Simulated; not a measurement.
# YbS (Fm-3m): from the first guess to the electronic structure

Aim: bring YbS (Fm-3m) to zero pressure, then compute its bands, density of states and charges.

Method: DFT r²SCAN, scalar-relativistic, plane waves, PAW (the target; the first runs use scalar-relativistic PBE).

**What was measured.**

A printed reference work, data compilation, original work of 1971 reports, for a bulk crystal of YbS: lattice constant a 5.692 Å.

The runs below are set against these values where they give the same quantity.

## (1) The structure to begin with

Symmetry: Fm-3m, No. 225, cubic system. Conventional cell: a = 5.677 Å, b = 5.677 Å, c = 5.677 Å, α = 90.00°, β = 90.00°, γ = 90.00°. Around Yb (site symmetry m-3m) lie 6 S at 2.84 Å. Around S (site symmetry m-3m) lie 6 Yb at 2.84 Å.

Structure file:

```
CELL_PARAMETERS angstrom
0.00000 2.83850 2.83850
2.83850 0.00000 2.83850
2.83850 2.83850 0.00000
ATOMIC_POSITIONS crystal
Yb 0.50000 0.50000 0.50000
S 0.00000 0.00000 0.00000
```

## (2) The first run (PBE, 6×6×6 mesh)

Input file input.yaml:

```yaml
crystal:
  lattice:
    - [0.0, 2.8385, 2.8385]
    - [2.8385, 0.0, 2.8385]
    - [2.8385, 2.8385, 0.0]
  atoms:
    - { symbol: Yb, position: [0.5, 0.5, 0.5] }
    - { symbol: S, position: [0.0, 0.0, 0.0] }
basis:
  ecutwfc: 420
  ecutrho_ratio: 4
kpoints:
  mp_grid: { grid: [6, 6, 6] }
hamiltonian:
  xc: pbe
scf:
  occupations: { method: gaussian, width: 0.05 }
output:
  forces: true
  stress: true
  eigenvalues: true
```

Started as:

```console
dft run input.yaml --threads 2 --pin off --max-ram 5120MiB --backend cpu --events-out ev --progress --plain --runs-dir out
```

Standard output, shortened:

```text
Warning: RAYON_NUM_THREADS=2 ignored (pool sized by the plan → 2); use --threads N
[...]
Pseudopotentials: kind: paw
Pseudopotential: Yb, paw, valence charge 24, recommended cutoff 420 eV (normal), Yb.paw
Pseudopotential: S, paw, valence charge 6, recommended cutoff 420 eV (normal), S.paw
Functional definition: PBE
[...]
Crystal: 2 atoms, lattice volume = 45.740 Å³
Basis set: ecut = 420 eV, 893 PW (Γ), exchange–correlation on 54×54×54 points (8 copies of the dense FFT grid, shifted against one another)
Bands: 19, of which v1, the nominal top of the filled ones, is band 15 counted from 1 (14 counted from 0)
Symmetry: 48 space group operations
Space group: Fm-3m (ITA 225), of the structure as read, at distance tolerance 3.6e-5 Å
k-points: 16 of 216
[...]
SCF iter   1: F=—  HF=-14701.309713 eV  |F-HF|=—  |Δ(HF+E_count)|=         —  Δρ=7.58e-3  dr2=2.28e-2  ethr=1.77e-3  ⟨swp⟩=5.4  Hψ=1488  notcnv=0
[...]
SCF iter   6: F=-14701.302405 eV  HF=-14701.302405 eV  |F-HF|=3.34e-8  |Δ(HF+E_count)|=   3.38e-7  Δρ=3.52e-6  dr2=1.91e-9  ethr=2.47e-10  ⟨swp⟩=6.6  Hψ=1569  notcnv=0
[...]
SCF converged after 6 iterations
Free energy (F): -14701.302405 eV
[...]
E sigma→0 (E₀):  -14701.301627 eV
Entropy (-TS):   -0.001555 eV (-0.778 meV/atom)
Fermi energy:    12.033360 eV
[...]
--- Forces (eV/Å), atoms counted from 1 ---
  atom   1  Yb     0.00000000    -0.00000000    -0.00000000
  atom   2  S     -0.00000000    -0.00000000    -0.00000000
[...]
--- Stress (GPa, compression-positive) ---
       -2.747412      -0.000000       0.000000
       -0.000000      -2.747412      -0.000000
       -0.000000       0.000000      -2.747412
  P = ⅓ Tr σ = -2.7474 GPa (-27.474 kbar)
--- Band table (eV; the first three rows and the last of 16) ---
  k-point 0: bands = ["-39.4397", "-11.7961", "-11.7961", "-11.7961", "-2.0713", "9.2255", "9.2255", "9.2255", "11.7339", "11.8438", "11.8438", "11.8438", "12.0799", "12.0799", "12.0799", "13.0707", "13.7204", "13.7204", "13.7204"]
[...]
```

It took 4.3 s on 2 threads of Intel Xeon at 2.50GHz (Skylake/Cascade Lake), shared host; peak memory 0.32 GiB.

Result: volume 22.870 Å³/atom, pressure -2.75 GPa, no gap.

## (3) Next volume: 22.451 Å³/atom (PBE, 6×6×6 mesh)

input.yaml, as its differences from that of step 2:

```diff
@@ -2,5 +2,5 @@
   lattice:
-    - [0.0, 2.8385, 2.8385]
-    - [2.8385, 0.0, 2.8385]
-    - [2.8385, 2.8385, 0.0]
+    - [0.0, 2.8210630381, 2.8210630381]
+    - [2.8210630381, 0.0, 2.8210630381]
+    - [2.8210630381, 2.8210630381, 0.0]
   atoms:
```

Started as:

```console
dft run input.yaml --threads 2 --pin off --max-ram 5120MiB --backend cpu --events-out ev --progress --plain --runs-dir out
```

Standard output, shortened:

```text
Warning: RAYON_NUM_THREADS=2 ignored (pool sized by the plan → 2); use --threads N
[...]
[... 4 set-up lines as earlier in the session ...]
[...]
Crystal: 2 atoms, lattice volume = 44.902 Å³
Basis set: ecut = 420 eV, 893 PW (Γ), exchange–correlation on 54×54×54 points (8 copies of the dense FFT grid, shifted against one another)
Bands: 19, of which v1, the nominal top of the filled ones, is band 15 counted from 1 (14 counted from 0)
[... 2 set-up lines as earlier in the session ...]
k-points: 16 of 216
[...]
SCF iter   1: F=—  HF=-14701.321167 eV  |F-HF|=—  |Δ(HF+E_count)|=         —  Δρ=7.02e-3  dr2=1.91e-2  ethr=1.77e-3  ⟨swp⟩=5.6  Hψ=1503  notcnv=0
[...]
SCF iter   6: F=-14701.314419 eV  HF=-14701.314419 eV  |F-HF|=5.39e-8  |Δ(HF+E_count)|=   8.10e-8  Δρ=3.05e-6  dr2=1.32e-9  ethr=3.33e-10  ⟨swp⟩=6.8  Hψ=1629  notcnv=0
[...]
SCF converged after 6 iterations
Free energy (F): -14701.314419 eV
[...]
E sigma→0 (E₀):  -14701.313464 eV
Entropy (-TS):   -0.001909 eV (-0.955 meV/atom)
Fermi energy:    12.265276 eV
[...]
--- Forces (eV/Å), atoms counted from 1 ---
  atom   1  Yb     0.00000000     0.00000000     0.00000000
  atom   2  S     -0.00000000     0.00000000     0.00000000
[...]
--- Stress (GPa, compression-positive) ---
       -1.833398       0.000000      -0.000000
       -0.000000      -1.833398       0.000000
        0.000000       0.000000      -1.833398
  P = ⅓ Tr σ = -1.8334 GPa (-18.334 kbar)
--- Band table (eV; the first three rows and the last of 16) ---
  k-point 0: bands = ["-39.1799", "-11.5288", "-11.5288", "-11.5288", "-1.8800", "9.4727", "9.4727", "9.4727", "11.9628", "12.0752", "12.0752", "12.0752", "12.3249", "12.3249", "12.3249", "13.4441", "13.9524", "13.9524", "13.9524"]
[...]
```

Run time: 5.4 s. Hardware: 2 threads of Intel Xeon at 2.50GHz (Skylake/Cascade Lake), shared host; peak memory 0.33 GiB.

This gives: volume 22.451 Å³/atom, pressure -1.83 GPa, metallic.

## (4) Volume 21.722 Å³/atom (PBE, 6×6×6 mesh)

input.yaml, as its differences from that of step 3:

```diff
@@ -2,5 +2,5 @@
   lattice:
-    - [0.0, 2.8210630381, 2.8210630381]
-    - [2.8210630381, 0.0, 2.8210630381]
-    - [2.8210630381, 2.8210630381, 0.0]
+    - [0.0, 2.790198325, 2.790198325]
+    - [2.790198325, 0.0, 2.790198325]
+    - [2.790198325, 2.790198325, 0.0]
   atoms:
```

Started as:

```console
dft run input.yaml --threads 2 --pin off --max-ram 5120MiB --backend cpu --events-out ev --progress --plain --runs-dir out
```

Standard output, shortened:

```text
Warning: RAYON_NUM_THREADS=2 ignored (pool sized by the plan → 2); use --threads N
[...]
[... 4 set-up lines as earlier in the session ...]
[...]
Crystal: 2 atoms, lattice volume = 43.445 Å³
Basis set: ecut = 420 eV, 869 PW (Γ), exchange–correlation on 54×54×54 points (8 copies of the dense FFT grid, shifted against one another)
Bands: 19, of which v1, the nominal top of the filled ones, is band 15 counted from 1 (14 counted from 0)
[... 1 set-up line as earlier in the session ...]
Space group: Fm-3m (ITA 225), of the structure as read, at distance tolerance 3.5e-5 Å
k-points: 16 of 216
[...]
SCF iter   1: F=—  HF=-14701.328386 eV  |F-HF|=—  |Δ(HF+E_count)|=         —  Δρ=5.49e-3  dr2=1.11e-2  ethr=1.77e-3  ⟨swp⟩=5.7  Hψ=1479  notcnv=0
[...]
SCF iter   7: F=-14701.323011 eV  HF=-14701.323011 eV  |F-HF|=1.64e-10  |Δ(HF+E_count)|=   1.72e-8  Δρ=8.23e-7  dr2=2.47e-10  ethr=4.21e-11  ⟨swp⟩=5.0  Hψ=1211  notcnv=0
[...]
SCF converged after 7 iterations
Free energy (F): -14701.323011 eV
[...]
E sigma→0 (E₀):  -14701.321757 eV
Entropy (-TS):   -0.002507 eV (-1.253 meV/atom)
Fermi energy:    12.689599 eV
[...]
--- Forces (eV/Å), atoms counted from 1 ---
  atom   1  Yb     0.00000000    -0.00000000    -0.00000000
  atom   2  S     -0.00000000     0.00000000    -0.00000000
[...]
--- Stress (GPa, compression-positive) ---
        0.002505      -0.000000       0.000000
       -0.000000       0.002505      -0.000000
       -0.000000      -0.000000       0.002505
  P = ⅓ Tr σ = 0.0025 GPa (0.025 kbar)
--- Band table (eV; the first three rows and the last of 16) ---
  k-point 0: bands = ["-38.7058", "-11.0410", "-11.0410", "-11.0410", "-1.5294", "9.9250", "9.9250", "9.9250", "12.3815", "12.4982", "12.4982", "12.4982", "12.7737", "12.7737", "12.7737", "14.1308", "14.3753", "14.3753", "14.3753"]
[...]
```

Wall time 5.8 s (2 threads of Intel Xeon at 2.50GHz (Skylake/Cascade Lake), shared host); peak memory 0.32 GiB.

In short: volume 21.722 Å³/atom, pressure 0.00 GPa, a metal on this mesh.

## (5) First run at r²SCAN

input.yaml, as its differences from that of step 4:

```diff
@@ -9,8 +9,8 @@
 basis:
-  ecutwfc: 420
+  ecutwfc: 500
   ecutrho_ratio: 4
 kpoints:
-  mp_grid: { grid: [6, 6, 6] }
+  mp_grid: { grid: [10, 10, 10] }
 hamiltonian:
-  xc: pbe
+  xc: r2scan
 scf:
```

Started as:

```console
dft run input.yaml --threads 2 --pin off --max-ram 5120MiB --backend cpu --events-out ev --progress --plain --runs-dir out
```

Standard output, shortened:

```text
Warning: RAYON_NUM_THREADS=2 ignored (pool sized by the plan → 2); use --threads N
[...]
[... 1 set-up line as earlier in the session ...]
Pseudopotential: Yb, paw, valence charge 24, recommended cutoff 500 eV (meta_gga), Yb.paw
Pseudopotential: S, paw, valence charge 6, recommended cutoff 500 eV (meta_gga), S.paw
Functional definition: r2SCAN
[...]
Crystal: 2 atoms, lattice volume = 43.445 Å³
Basis set: ecut = 500 eV, 1067 PW (Γ), exchange–correlation on 120×120×120 points (64 copies of the dense FFT grid, shifted against one another)
Bands: 19, of which v1, the nominal top of the filled ones, is band 15 counted from 1 (14 counted from 0)
[... 2 set-up lines as earlier in the session ...]
k-points: 47 of 1000
[...]
SCF iter   1: F=—  HF=-14716.631959 eV  |F-HF|=—  |Δ(HF+E_count)|=         —  Δρ=3.46e-2  dr2=4.41e-1  dr2_τ=8.90e-3  ethr=1.77e-3  ⟨swp⟩=5.4  Hψ=4419  notcnv=0
[...]
SCF iter  12: F=-14716.575433 eV  HF=-14716.575433 eV  |F-HF|=4.73e-10  |Δ(HF+E_count)|=   4.92e-8  Δρ=4.10e-6  dr2=5.30e-9  dr2_τ=5.39e-9  ethr=3.33e-10  ⟨swp⟩=5.9  Hψ=4384  notcnv=0
[...]
SCF converged after 12 iterations
Free energy (F): -14716.575433 eV
[...]
E sigma→0 (E₀):  -14716.575069 eV
Entropy (-TS):   -0.000729 eV (-0.364 meV/atom)
Fermi energy:    12.837687 eV
[...]
--- Forces (eV/Å), atoms counted from 1 ---
  atom   1  Yb     0.00000000    -0.00000000    -0.00000000
  atom   2  S     -0.00000000     0.00000000    -0.00000000
[...]
--- Stress (GPa, compression-positive) ---
       -0.773761      -0.000000      -0.000000
        0.000000      -0.773761       0.000000
        0.000000      -0.000000      -0.773761
  P = ⅓ Tr σ = -0.7738 GPa (-7.738 kbar)
--- Band table (eV; the first three rows and the last of 47) ---
  k-point 0: bands = ["-40.2664", "-11.9980", "-11.9980", "-11.9980", "-2.2733", "9.6524", "9.6524", "9.6524", "12.5032", "12.6087", "12.6087", "12.6087", "12.8807", "12.8807", "12.8807", "14.5613", "14.5613", "14.5613", "14.6840"]
[...]
```

Wall time 21 s (2 threads of Intel Xeon at 2.50GHz (Skylake/Cascade Lake), shared host); peak memory 0.5 GiB.

Read off: volume 21.722 Å³/atom, pressure -0.77 GPa, a metal on this mesh.

## (6) Stepping to 21.610 Å³/atom

input.yaml, as its differences from that of step 5:

```diff
@@ -2,5 +2,5 @@
   lattice:
-    - [0.0, 2.790198325, 2.790198325]
-    - [2.790198325, 0.0, 2.790198325]
-    - [2.790198325, 2.790198325, 0.0]
+    - [0.0, 2.7853923905, 2.7853923905]
+    - [2.7853923905, 0.0, 2.7853923905]
+    - [2.7853923905, 2.7853923905, 0.0]
   atoms:
```

Started as:

```console
dft run input.yaml --threads 2 --pin off --max-ram 5120MiB --backend cpu --events-out ev --progress --plain --runs-dir out
```

Standard output, shortened:

```text
Warning: RAYON_NUM_THREADS=2 ignored (pool sized by the plan → 2); use --threads N
[...]
[... 4 set-up lines as earlier in the session ...]
[...]
Crystal: 2 atoms, lattice volume = 43.220 Å³
Basis set: ecut = 500 eV, 1067 PW (Γ), exchange–correlation on 120×120×120 points (64 copies of the dense FFT grid, shifted against one another)
Bands: 19, of which v1, the nominal top of the filled ones, is band 15 counted from 1 (14 counted from 0)
[... 2 set-up lines as earlier in the session ...]
k-points: 47 of 1000
[...]
SCF iter   1: F=—  HF=-14716.632004 eV  |F-HF|=—  |Δ(HF+E_count)|=         —  Δρ=3.47e-2  dr2=4.42e-1  dr2_τ=9.16e-3  ethr=1.77e-3  ⟨swp⟩=5.4  Hψ=4413  notcnv=0
[...]
SCF iter  10: F=-14716.576280 eV  HF=-14716.576281 eV  |F-HF|=2.62e-8  |Δ(HF+E_count)|=   3.99e-7  Δρ=5.10e-6  dr2=1.01e-8  dr2_τ=4.52e-10  ethr=3.33e-10  ⟨swp⟩=11.0  Hψ=7111  notcnv=0
[...]
SCF converged after 10 iterations
Free energy (F): -14716.576280 eV
[...]
E sigma→0 (E₀):  -14716.575919 eV
Entropy (-TS):   -0.000723 eV (-0.362 meV/atom)
Fermi energy:    12.909232 eV
[...]
--- Forces (eV/Å), atoms counted from 1 ---
  atom   1  Yb     0.00000000    -0.00000000    -0.00000000
  atom   2  S     -0.00000000     0.00000000     0.00000000
[...]
--- Stress (GPa, compression-positive) ---
       -0.438006       0.000000      -0.000000
        0.000000      -0.438006       0.000000
       -0.000000       0.000000      -0.438006
  P = ⅓ Tr σ = -0.4380 GPa (-4.380 kbar)
--- Band table (eV; the first three rows and the last of 47) ---
  k-point 0: bands = ["-40.1899", "-11.9195", "-11.9195", "-11.9195", "-2.2175", "9.7252", "9.7252", "9.7252", "12.5709", "12.6775", "12.6775", "12.6775", "12.9538", "12.9538", "12.9538", "14.6287", "14.6287", "14.6287", "14.7968", "15.6620", "15.6620", "21.6184", "27.3119"]
[...]
```

It took 27 s on 2 threads of Intel Xeon at 2.50GHz (Skylake/Cascade Lake), shared host; peak memory 0.5 GiB.

This gives: volume 21.610 Å³/atom, pressure -0.44 GPa, metallic.

## (7) Next volume: 21.469 Å³/atom

input.yaml, as its differences from that of step 6:

```diff
@@ -2,5 +2,5 @@
   lattice:
-    - [0.0, 2.7853923905, 2.7853923905]
-    - [2.7853923905, 0.0, 2.7853923905]
-    - [2.7853923905, 2.7853923905, 0.0]
+    - [0.0, 2.7792983435, 2.7792983435]
+    - [2.7792983435, 0.0, 2.7792983435]
+    - [2.7792983435, 2.7792983435, 0.0]
   atoms:
```

Started as:

```console
dft run input.yaml --threads 2 --pin off --max-ram 5120MiB --backend cpu --events-out ev --progress --plain --runs-dir out
```

Standard output, shortened:

```text
Warning: RAYON_NUM_THREADS=2 ignored (pool sized by the plan → 2); use --threads N
[...]
[... 4 set-up lines as earlier in the session ...]
[...]
Crystal: 2 atoms, lattice volume = 42.937 Å³
Basis set: ecut = 500 eV, 1067 PW (Γ), exchange–correlation on 120×120×120 points (64 copies of the dense FFT grid, shifted against one another)
Bands: 19, of which v1, the nominal top of the filled ones, is band 15 counted from 1 (14 counted from 0)
[... 2 set-up lines as earlier in the session ...]
k-points: 47 of 1000
[...]
SCF iter   1: F=—  HF=-14716.631335 eV  |F-HF|=—  |Δ(HF+E_count)|=         —  Δρ=3.49e-2  dr2=4.44e-1  dr2_τ=9.51e-3  ethr=1.77e-3  ⟨swp⟩=5.4  Hψ=4416  notcnv=0
[...]
SCF iter  10: F=-14716.576673 eV  HF=-14716.576673 eV  |F-HF|=8.39e-9  |Δ(HF+E_count)|=   3.00e-7  Δρ=2.39e-6  dr2=2.17e-9  dr2_τ=2.84e-10  ethr=3.33e-10  ⟨swp⟩=11.0  Hψ=6986  notcnv=0
[...]
SCF converged after 10 iterations
Free energy (F): -14716.576673 eV
[...]
E sigma→0 (E₀):  -14716.576314 eV
Entropy (-TS):   -0.000718 eV (-0.359 meV/atom)
Fermi energy:    13.000829 eV
[...]
--- Forces (eV/Å), atoms counted from 1 ---
  atom   1  Yb     0.00000000    -0.00000000    -0.00000000
  atom   2  S     -0.00000000     0.00000000     0.00000000
[...]
--- Stress (GPa, compression-positive) ---
       -0.001968       0.000000      -0.000000
        0.000000      -0.001968       0.000000
        0.000000       0.000000      -0.001968
  P = ⅓ Tr σ = -0.0020 GPa (-0.020 kbar)
--- Band table (eV; the first three rows and the last of 47) ---
  k-point 0: bands = ["-40.0922", "-11.8193", "-11.8193", "-11.8193", "-2.1462", "9.8181", "9.8181", "9.8181", "12.6575", "12.7656", "12.7656", "12.7656", "13.0475", "13.0475", "13.0475", "14.7147", "14.7147", "14.7147", "14.9410", "15.7531", "15.7531", "21.7329", "27.4677"]
[...]
```

Run time: 28 s. Hardware: 2 threads of Intel Xeon at 2.50GHz (Skylake/Cascade Lake), shared host; peak memory 0.5 GiB.

This gives: volume 21.469 Å³/atom, pressure 0.00 GPa, a metal on this mesh.

## (8) Pressure against volume so far

```
step   level      mesh  relaxed  volume (Å³/atom)  pressure (GPa)
   2     PBE     6×6×6  nothing            22.870           -2.75
   3     PBE     6×6×6  nothing            22.451           -1.83
   4     PBE     6×6×6  nothing            21.722            0.00
   5  r²SCAN  10×10×10  nothing            21.722           -0.77
   6  r²SCAN  10×10×10  nothing            21.610           -0.44
   7  r²SCAN  10×10×10  nothing            21.469            0.00
```

The cell before and after:

| cell as typed | before | after | change |
| --- | --- | --- | --- |
| a (Å) | 4.014 | 3.931 | -2.1 % |
| b (Å) | 4.014 | 3.931 | -2.1 % |
| c (Å) | 4.014 | 3.931 | -2.1 % |
| volume (Å³/atom) | 22.870 | 21.469 | -6.1 % |
| shortest distance (Å) | 2.838 | 2.779 | -2.1 % |
| space group | Fm-3m | Fm-3m | same |

(Part 1 of 2 ends here.)
